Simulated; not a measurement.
# Phosphine (PH₃): from a rough start to a minimum

Aim: relax phosphine (PH₃) from a cheap starting geometry, check the end point by its vibrations and derive ideal-gas thermochemistry.

The runs use an electronic-structure code, Gaussian basis; RKS PBE0-D4/def2-TZVP.

Levels to be run: relaxation at PBE0-D4/def2-TZVP; harmonic vibrations at the same level.

1 further run of the same task is left out (set aside as unsound or not needed).

## 1. Starting geometry

SMILES `P`, 4 atoms, charge 0, spin multiplicity 1.

Atoms are counted from 1 here; the program's logs count them from 0.

Bond lengths: P1–H2 1.387 Å, P1–H3 1.388 Å, P1–H4 1.388 Å. Angles: H2–P1–H3 92.6°, H2–P1–H4 92.4°, H3–P1–H4 92.2°.

The start is a GFN2-xTB geometry.

## 2. Optimising with PBE0-D4/def2-TZVP

in.yaml

```yaml
crystal:
  periodic: [false, false, false]
  atoms:
    - {symbol: P, position_ang: [0.342930, -0.324040, -0.328340]}
    - {symbol: H, position_ang: [0.612900, -0.030520, 1.000520]}
    - {symbol: H, position_ang: [-0.980130, -0.641150, -0.055640]}
    - {symbol: H, position_ang: [0.024300, 0.995700, -0.616530]}
basis:
  gaussian: {orbitals: def2-TZVP}
hamiltonian: {xc: pbe0, dispersion: d4}
relax: {f_tol: 0.005, max_steps: 150}
```

After this run come: Vibrations by finite differences.

Q: Predict the results of all the runs planned. Wanted: point group; shift from the start; total energy; dispersion term; dipole moment; lowest, highest wavenumber; zero-point energy.

The runs gave:

| quantity | value |
| --- | --- |
| point group | C3v |
| steps | 4 |
| shift from the start (rms) | 0.029 Å |
| total energy | -9333.9657 eV |
| dispersion term | -24 meV |
| dipole moment | 0.70 D |
| lowest, highest wavenumber | 1004, 2424 cm⁻¹ |
| zero-point energy | 63.0 kJ/mol |
| entropy at 298.15 K | 210.2 J/(mol K) |

**Reading.** The relaxed geometry lies 0.029 Å (rms) from the start; the bond that changed most is P1–H2, from 1.387 to 1.420 Å. All wavenumbers are real, so the end point is a minimum. The stiffest mode, 2424 cm⁻¹, is a P–H stretch. Harmonic hybrid wavenumbers usually lie a few per cent above measured fundamentals. The largest Mulliken charge, -0.26 e, sits on P1.

**Sources of the measured values.**

A printed reference work, data compilation reports, for the gas of H3P: vibrational band 992 cm⁻¹; vibrational band 2322.9 cm⁻¹; vibrational band 2327.7 cm⁻¹; dipole moment 0.574 D.

From CRC Handbook of Chemistry and Physics, for the gas of H3P at 298.15 K: entropy 210.2 J/mol/K.

Run times: 3 timed runs behind this (inputs of 4 atoms) took 0.65 to 8.5 s of wall time each, on 2 threads (processor not recorded). Of these: PBE0-D4/def2-TZVP relaxation, 2.5 s; PBE0-D4/def2-TZVP vibrational analysis, 8.5 s. Each time covers all that its run computed. The program was a development build.
